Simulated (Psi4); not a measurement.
# A workflow on HO2 (hydroperoxy)

We compute a geometry optimisation (UB3LYP/6-311G**), then the harmonic vibrations, then a single-point energy (UMP2/cc-pVTZ), then the vertical excitations (TDA-B3LYP/6-311G**) of HO2 (hydroperoxy). 

Program for the calculation: Psi4 1.11.

**Experimental background.**

Laser magnetic resonance on the gaseous radical gives the rotational constants. An early determination, taken from a reference work, has A = 20.358 ± 0.003 cm⁻¹, B = 1.1179 ± 0.0008 cm⁻¹ and C = 1.0567 ± 0.0005 cm⁻¹ [3].

Matrix-isolation spectroscopy gives the vibrational fundamentals. A reference work lists the O–H stretch at 3414 cm⁻¹, the bend at 1389 cm⁻¹ and the O–O stretch at 1101 cm⁻¹ [8]. Infrared spectra of carbon-doped solid argon at 10 K, irradiated with vacuum-ultraviolet light, show a band at 1388.5 cm⁻¹ that is assigned to HOO and labelled ν₁ [7]. Its position is that of the bend, usually numbered ν₂. The O–H stretch needs the most care in a comparison: a harmonic calculation on the free molecule should lie higher by roughly 250 cm⁻¹, mostly through anharmonicity, with a matrix shift of some 20 cm⁻¹ included.

Electron spectroscopy of the gas gives a vertical ionisation energy of 11.5 eV for the outermost valence shell [1]. Another reference work gives a first ionisation energy of 11.35 ± 0.01 eV [2]. The lower figure is what would be expected of an adiabatic threshold, so the two need not conflict.

Thermochemical compilations give the enthalpy of formation of the gas from the elements. One evaluation has 15.2 kJ/mol at 0 K and 12.3 kJ/mol at 298 K [4]. An older 298 K value of 13.8 ± 3.3 kJ/mol [6] agrees with the latter within its uncertainty, whereas another old value, 22.2 ± 8 kJ/mol [5], is too high. Zero-point motion raises the 0 K enthalpy by roughly 15 kJ/mol over a purely electronic reaction energy, because the radical holds more zero-point energy than the H₂ and O₂ from which it is formed.

Sources

[1] a printed reference work, on molecular photoionization in astrophysics and aeronomy
[2] a printed reference work, on ionisation energies of gas-phase atoms and small molecules
[3] a printed reference work, on laser magnetic resonance spectra of gaseous free radicals
[4] a printed reference work, on gas-phase enthalpies of formation of atmospheric species
[5] a printed reference work, on heats of formation of free radicals
[6] a printed reference work, on standard thermodynamic properties of minerals and gases
[7] "Laboratory experiments on the low temperature formation of carbonaceous grains in the ISM" (2017, arXiv:1710.08445)
[8] a printed reference work, on vibrational frequencies of small inorganic molecules

This is context; the session makes no direct comparison.

### Step 1. The molecule

The species is HO2 (3 atoms), meant as a doublet with charge 0. As SMILES, `[O]O`. Geometry: relaxed at PBE0-D4/def2-TZVP. The run starts from this shape.

Bond lengths: O1–O2 1.309 Å, O2–H3 0.975 Å. Angles: O1–O2–H3 105.8°.

### Step 2. A geometry optimisation at UB3LYP/6-311G(d,p) (density fitting) (run 1)

ho2.xyz reads:

```xyz
3
HO2
O     -0.355150     0.941950    -0.088650
O     -0.244540    -0.359400    -0.172440
H      0.599690    -0.582550     0.261090
```

ho2.py reads:

```python
import psi4

psi4.set_memory('1600 MB')
psi4.set_num_threads(1)
psi4.set_output_file('psi4.out', False)

with open('ho2.xyz') as f:
    atoms = ''.join(f.readlines()[2:])
mol = psi4.geometry('0 2\n' + atoms + 'symmetry c1')

psi4.set_options({
    'reference': 'uks',
    'geom_maxiter': 60,
})

e_tot, wfn = psi4.optimize("b3lyp/6-311G**", molecule=mol, return_wfn=True)
print(f'total energy {e_tot:.8f} hartree = {e_tot * 27.211386:.5f} eV')
print(mol.to_string(dtype='xyz', units='Angstrom'))
```

Command:

```sh
$ python ho2.py
```

psi4.out:

```text
[...]
  Running in c1 symmetry.
[...]
  Nuclear repulsion =   32.530556905833272
[...]
  Multiplicity = 2
[...]
  Nalpha       = 9
  Nbeta        = 8
[...]
    Number of basis functions: 42
[...]
   @DF-UKS iter   1:  -150.90065150611136   -3.37205e-01   8.70169e-03 ADIIS/DIIS
[...]
   @DF-UKS iter   7:  -150.95043800208748   -6.53699e-13   7.47513e-09 DIIS
[...]
   @S^2 Observed:                7.528177165E-01
[...]
  @DF-UKS Final Energy:  -150.95043800208748
   => Energetics <=
    Nuclear Repulsion Energy =             32.1313280852937169
    One-Electron Energy =                -271.1977747343063925
    Two-Electron Energy =                 102.2400737919973608
    DFT Exchange-Correlation Energy =     -14.1240651450721781
    Empirical Dispersion Energy =           0.0000000000000000
    VV10 Nonlocal Energy =                  0.0000000000000000
    Total Energy =                       -150.9504380020874805
  UHF NO Occupations:
  HONO-2 :    7  A 1.9996357
  HONO-1 :    8  A 1.9991920
[...]
  -Total Gradient:
     Atom            X                  Y                   Z
    ------   -----------------  -----------------  -----------------
       1        0.000006154971     0.000001488495     0.000000000000
       2       -0.000075206900     0.000017183192     0.000000000000
       3        0.000074565512    -0.000018015889     0.000000000000
[...]
    Final optimized geometry and variables:
    Molecular point group: c1
    Full point group: Cs
    Geometry (in Angstrom), charge = 0, multiplicity = 2:
    O           -0.059726163680     0.690366051781     0.000000000000
    O           -0.000166525976    -0.636483890089    -0.000000000000
    H            0.950540447743    -0.855149007240    -0.000000000000
[...]
```

Standard output:

```text
Optimizer: Optimization complete!
total energy -150.95043800 hartree = -4107.57064 eV
3
0 2 HO2
O                    -0.059726163680     0.690366051781     0.000000000000
O                    -0.000166525976    -0.636483890089     0.000000000000
H                     0.950540447743    -0.855149007240     0.000000000000
```

It took 12 s on 1 thread of Intel Xeon Platinum 8223CL at 3.00GHz (Skylake/Cascade Lake), shared host; peak memory 0.3 GiB.

The path in brief:

```tsv
step	energy from the first frame kept (eV)	largest force (eV/Å)
0	0.0000	0.8713
1	-0.0070	0.2714
2	-0.0082	0.0543
3	-0.0082	0.0040
```

After the run. Bond lengths: O1–O2 1.328 Å, O2–H3 0.976 Å. Angles: O1–O2–H3 105.5°.

### Step 3. Vibrational wavenumbers at UB3LYP/6-311G(d,p) (density fitting) (run 2)

job.dat reads:

```
memory 1.6 GB

molecule molecule1 {
  0 2
  O     -0.356702     0.951718    -0.088413
  O     -0.243165    -0.368916    -0.172745
  H      0.602494    -0.586557     0.262169
}

set {
  basis 6-311G**
  reference uks
  t 298.15
  rotational_symmetry_number 1
}

frequencies('b3lyp')
```

Command:

```sh
$ psi4 -i job.dat -o job.out -n 1
```

job.out:

```text
[...]
  Running in cs symmetry.
[...]
  Nuclear repulsion =   32.131341441534744
[...]
  Multiplicity = 2
[...]
  Nalpha       = 9
  Nbeta        = 8
[...]
    Number of basis functions: 42
[...]
   @DF-UKS iter   1:  -150.90229573493178   -3.71545e-01   1.09483e-02 DIIS/ADIIS
[...]
  Running in c1 symmetry.
[...]
   @DF-UKS iter  12:  -150.95043800160056   -9.09495e-13   5.74782e-09 DIIS
[...]
   @S^2 Observed:                7.528177167E-01
[...]
  @DF-UKS Final Energy:  -150.95043800160056
   => Energetics <=
    Nuclear Repulsion Energy =             32.1313222209888210
    One-Electron Energy =                -271.1977658153177799
    Two-Electron Energy =                 102.2400698030010915
    DFT Exchange-Correlation Energy =     -14.1240642102726834
    Empirical Dispersion Energy =           0.0000000000000000
    VV10 Nonlocal Energy =                  0.0000000000000000
    Total Energy =                       -150.9504380016005598
  UHF NO Occupations:
  HONO-2 :    7  A 1.9996357
  HONO-1 :    8  A 1.9991920
[...]
  -Total Gradient:
     Atom            X                  Y                   Z
    ------   -----------------  -----------------  -----------------
       1        0.000006276043     0.000001144334     0.000000018591
       2       -0.000078045915     0.000018002562    -0.000000223062
       3        0.000077283478    -0.000018491107     0.000000220715
[...]
  ==> Harmonic Vibrational Analysis <==
[...]
  Freq [cm^-1]                1163.1413           1428.2307           3608.0997
[...]
  IR activ [km/mol]            28.7220             33.5036             21.5535
[...]
  Total E_0, Enthalpy at 0 [K]                                                         -150.93631457 [Eh]
[...]
  Total H, Enthalpy at  298.15 [K]                                                     -150.93251180 [Eh]
[...]
```

Wall time 35 s (1 thread of Intel Xeon Platinum 8223CL at 3.00GHz (Skylake/Cascade Lake), shared host); peak memory 0.3 GiB.

### Step 4. A single-point energy at UMP2/cc-pVTZ (density fitting, density fitting for correlation) (run 3)

ho2.py reads:

```python
import psi4

psi4.set_memory(1600000000)
psi4.set_num_threads(1)
psi4.core.set_output_file('psi4.out', False)

geom = psi4.geometry("""
0 2
O
O 1 1.328185
H 2 0.975529 1 105.52314
""")

psi4.set_options(dict(basis='cc-pVTZ', reference='uhf', freeze_core='true'))

energy_value, wavefunction = psi4.energy('mp2', return_wfn=True)
print('E =', round(energy_value, 9))
```

Command:

```sh
$ python ho2.py
```

psi4.out:

```text
[...]
  Running in cs symmetry.
[...]
  Nuclear repulsion =   32.131351639544256
[...]
  Multiplicity = 2
[...]
  Nalpha       = 9
  Nbeta        = 8
[...]
    Number of basis functions: 74
[...]
   @DF-UHF iter   1:  -150.17343068468040   -7.79679e-01   5.60552e-03 DIIS/ADIIS
[...]
   @DF-UHF iter  18:  -150.23644917479868   -5.96856e-13   5.24160e-09 DIIS
[...]
   @S^2 Observed:                7.616704162E-01
[...]
  @DF-UHF Final Energy:  -150.23644917479868
   => Energetics <=
    Nuclear Repulsion Energy =             32.1313516395442562
    One-Electron Energy =                -271.0051694800238238
    Two-Electron Energy =                  88.6373686656808957
    Total Energy =                       -150.2364491747986790
  UHF NO Occupations:
  HONO-2 :    7 Ap 1.9977833
  HONO-1 :    1App 1.9976073
  HONO-0 :    2App 1.0000000
  LUNO+0 :    3App 0.0023927
  LUNO+1 :    8 Ap 0.0022167
[...]
 Multipole Moments:
 ------------------------------------------------------------------------------------
     Multipole            Electronic (a.u.)      Nuclear  (a.u.)        Total (a.u.)
 ------------------------------------------------------------------------------------
 L = 1.  Multiply by 2.5417464519 to convert [e a0] to [Debye]
 Dipole X            :         -0.1547358            0.8539801            0.6992443
 Dipole Y            :          0.4769870           -0.8405580           -0.3635710
 Dipole Z            :          0.0000000            0.0000000            0.0000000
 Magnitude           :                                                    0.7881158
[...]
```

The script printed:

```text
E = -150.679309897
```

It took 2.2 s on 1 thread of Intel Xeon Platinum 8223CL at 3.00GHz (Skylake/Cascade Lake), shared host; peak memory 0.21 GiB.

### Step 5. The vertical excitations at TDA-B3LYP/6-311G(d,p) (density fitting, save jk yes) (run 4)

ho2.py reads:

```python
import psi4

psi4.set_memory('1600 MB')
psi4.set_num_threads(1)
psi4.core.set_output_file('run.log', False)

molecule = psi4.geometry("""
0 2
O
O 1 1.328185
H 2 0.975529 1 105.52314
symmetry c1
""")

options = {'basis': '6-311G**', 'reference': 'uks', 'save_jk': True}
psi4.set_options(options)

from psi4.driver.procrouting.response.scf_response import tdscf_excitations
E, wfn = psi4.energy("b3lyp", molecule=molecule, return_wfn=True)
states = tdscf_excitations(wfn, states=4, tda=True)
for k, s in enumerate(states, 1):
    print(f"root {k}: {s['EXCITATION ENERGY'] * 27.211386:.4f} eV  f = {s['OSCILLATOR STRENGTH (LEN)']:.4f}  {s['SYMMETRY']}")
print('E =', round(E, 9))
for k, v in sorted(psi4.core.scalar_variables().items()):
    print(f'{k:45s} {v:18.10f}')
```

Command:

```sh
$ python ho2.py
```

run.log:

```text
[...]
  Running in c1 symmetry.
[...]
  Nuclear repulsion =   32.131351639544256
[...]
  Multiplicity = 2
[...]
  Nalpha       = 9
  Nbeta        = 8
[...]
    Number of basis functions: 42
[...]
   @DF-UKS iter   1:  -150.90229570396295   -3.71544e-01   8.57457e-03 ADIIS/DIIS
[...]
   @DF-UKS iter   9:  -150.95043800149728   -5.96981e-09   5.69726e-07 DIIS
[...]
   @S^2 Observed:                7.528174867E-01
[...]
  @DF-UKS Final Energy:  -150.95043800149728
   => Energetics <=
    Nuclear Repulsion Energy =             32.1313516395442562
    One-Electron Energy =                -271.1978132582003695
    Two-Electron Energy =                 102.2400894568770013
    DFT Exchange-Correlation Energy =     -14.1240658397181562
    Empirical Dispersion Energy =           0.0000000000000000
    VV10 Nonlocal Energy =                  0.0000000000000000
    Total Energy =                       -150.9504380014972753
  UHF NO Occupations:
  HONO-2 :    7  A 1.9996357
  HONO-1 :    8  A 1.9991921
[...]
 Multipole Moments:
 ------------------------------------------------------------------------------------
     Multipole            Electronic (a.u.)      Nuclear  (a.u.)        Total (a.u.)
 ------------------------------------------------------------------------------------
 L = 1.  Multiply by 2.5417464519 to convert [e a0] to [Debye]
 Dipole X            :         -0.1376301            0.8539801            0.7163500
 Dipole Y            :          0.2829907           -0.8405580           -0.5575673
 Dipole Z            :         -0.0000000            0.0000000           -0.0000000
 Magnitude           :                                                    0.9077657
[...]
                                    Excitation Energy         Total Energy        Oscillator Strength             Rotatory Strength
[...]
```

Standard output:

```text
root 1: 1.1627 eV  f = 0.0000  A
root 2: 6.2421 eV  f = 0.0008  A
root 3: 6.6017 eV  f = 0.0636  A
root 4: 6.6332 eV  f = 0.0005  A
E = -150.950438001
CURRENT ENERGY                                   -150.9504380015
CURRENT REFERENCE ENERGY                         -150.9504380015
DD SOLVATION ENERGY                                 0.0000000000
DFT FUNCTIONAL TOTAL ENERGY                      -150.9504380015
DFT TOTAL ENERGY                                 -150.9504380015
DFT VV10 ENERGY                                     0.0000000000
DFT XC ENERGY                                     -14.1240658397
GRID ELECTRONS ALPHA                                9.0000000435
GRID ELECTRONS BETA                                 8.0000003026
GRID ELECTRONS TOTAL                               17.0000003461
NUCLEAR REPULSION ENERGY                           32.1313516395
ONE-ELECTRON ENERGY                              -271.1978132582
PCM POLARIZATION ENERGY                             0.0000000000
PE ENERGY                                           0.0000000000
SCF ITERATION ENERGY                             -150.9504380015
SCF ITERATIONS                                      9.0000000000
SCF TOTAL ENERGY                                 -150.9504380015
TWO-ELECTRON ENERGY                               102.2400894569
XC GRID RADIAL POINTS                              75.0000000000
XC GRID SPHERICAL POINTS                          302.0000000000
XC GRID TOTAL POINTS                            65917.0000000000
```

Wall time 9.3 s (1 thread of Intel Xeon Platinum 8223CL at 3.00GHz (Skylake/Cascade Lake), shared host); peak memory 0.27 GiB.

The roots found:

```tsv
excited state	energy (eV)	strength	label
1	1.163	0.0000	A 1
2	6.242	0.0008	A 1
3	6.602	0.0636	A 1
4	6.633	0.0005	A 1
```

### Step 6. Summary of results

| quantity | value |
| --- | --- |
| run 1, UB3LYP/6-311G**: total energy at the end | -150.95044 Eh |
| run 1, UB3LYP/6-311G**: dipole moment | 2.31 D |
| run 1, UB3LYP/6-311G**: HOMO energy (highest over α and β) | -7.64 eV |
| run 1, UB3LYP/6-311G**: LUMO energy (lowest over α and β) | -3.31 eV |
| run 1, UB3LYP/6-311G**: ⟨S²⟩ | 0.753 |
| run 2, UB3LYP/6-311G**: lowest harmonic wavenumber | 1163 cm⁻¹ |
| run 2, UB3LYP/6-311G**: highest harmonic wavenumber | 3608 cm⁻¹ |
| run 2, UB3LYP/6-311G**: zero-point energy | 37.1 kJ/mol |
| run 2, UB3LYP/6-311G**: ideal-gas entropy at 298.15 K (symmetry number 1 as used) | 54.7 cal/(mol K) |
| run 3, UMP2/cc-pVTZ: total energy | -150.67931 Eh |
| run 3, UMP2/cc-pVTZ: HOMO energy (Hartree–Fock orbitals) (highest over α and β) | -13.16 eV |
| run 3, UMP2/cc-pVTZ: LUMO energy (Hartree–Fock orbitals) (lowest over α and β) | 3.49 eV |
| run 3, UMP2/cc-pVTZ: correlation energy (2 core orbitals frozen) | -442.9 mEh |
| run 3, UMP2/cc-pVTZ: ⟨S²⟩ of the reference determinant | 0.762 |
| run 4, TDA-B3LYP/6-311G**: ground-state or mean-field energy | -150.95044 Eh |
| run 4, TDA-B3LYP/6-311G**: dipole moment (B3LYP Kohn–Sham density) | 2.31 D |
| run 4, TDA-B3LYP/6-311G**: HOMO energy (B3LYP Kohn–Sham orbitals) (highest over α and β) | -7.64 eV |
| run 4, TDA-B3LYP/6-311G**: LUMO energy (B3LYP Kohn–Sham orbitals) (lowest over α and β) | -3.31 eV |
| run 4, TDA-B3LYP/6-311G**: ⟨S²⟩ of the reference determinant | 0.753 |
| run 4, TDA-B3LYP/6-311G**: lowest excitation energy | 1.16 eV |

In words: The optimisation (run 1, UB3LYP/6-311G**) took 4 steps and changed the energy by -0.008 eV. All 3 modes (run 2, UB3LYP/6-311G**) are real, so the shape is a minimum at this level. The brightest of the 4 transitions from the ground state lies at 6.60 eV (188 nm, f = 0.064); the lowest, at 1.16 eV, has f = 0.000.
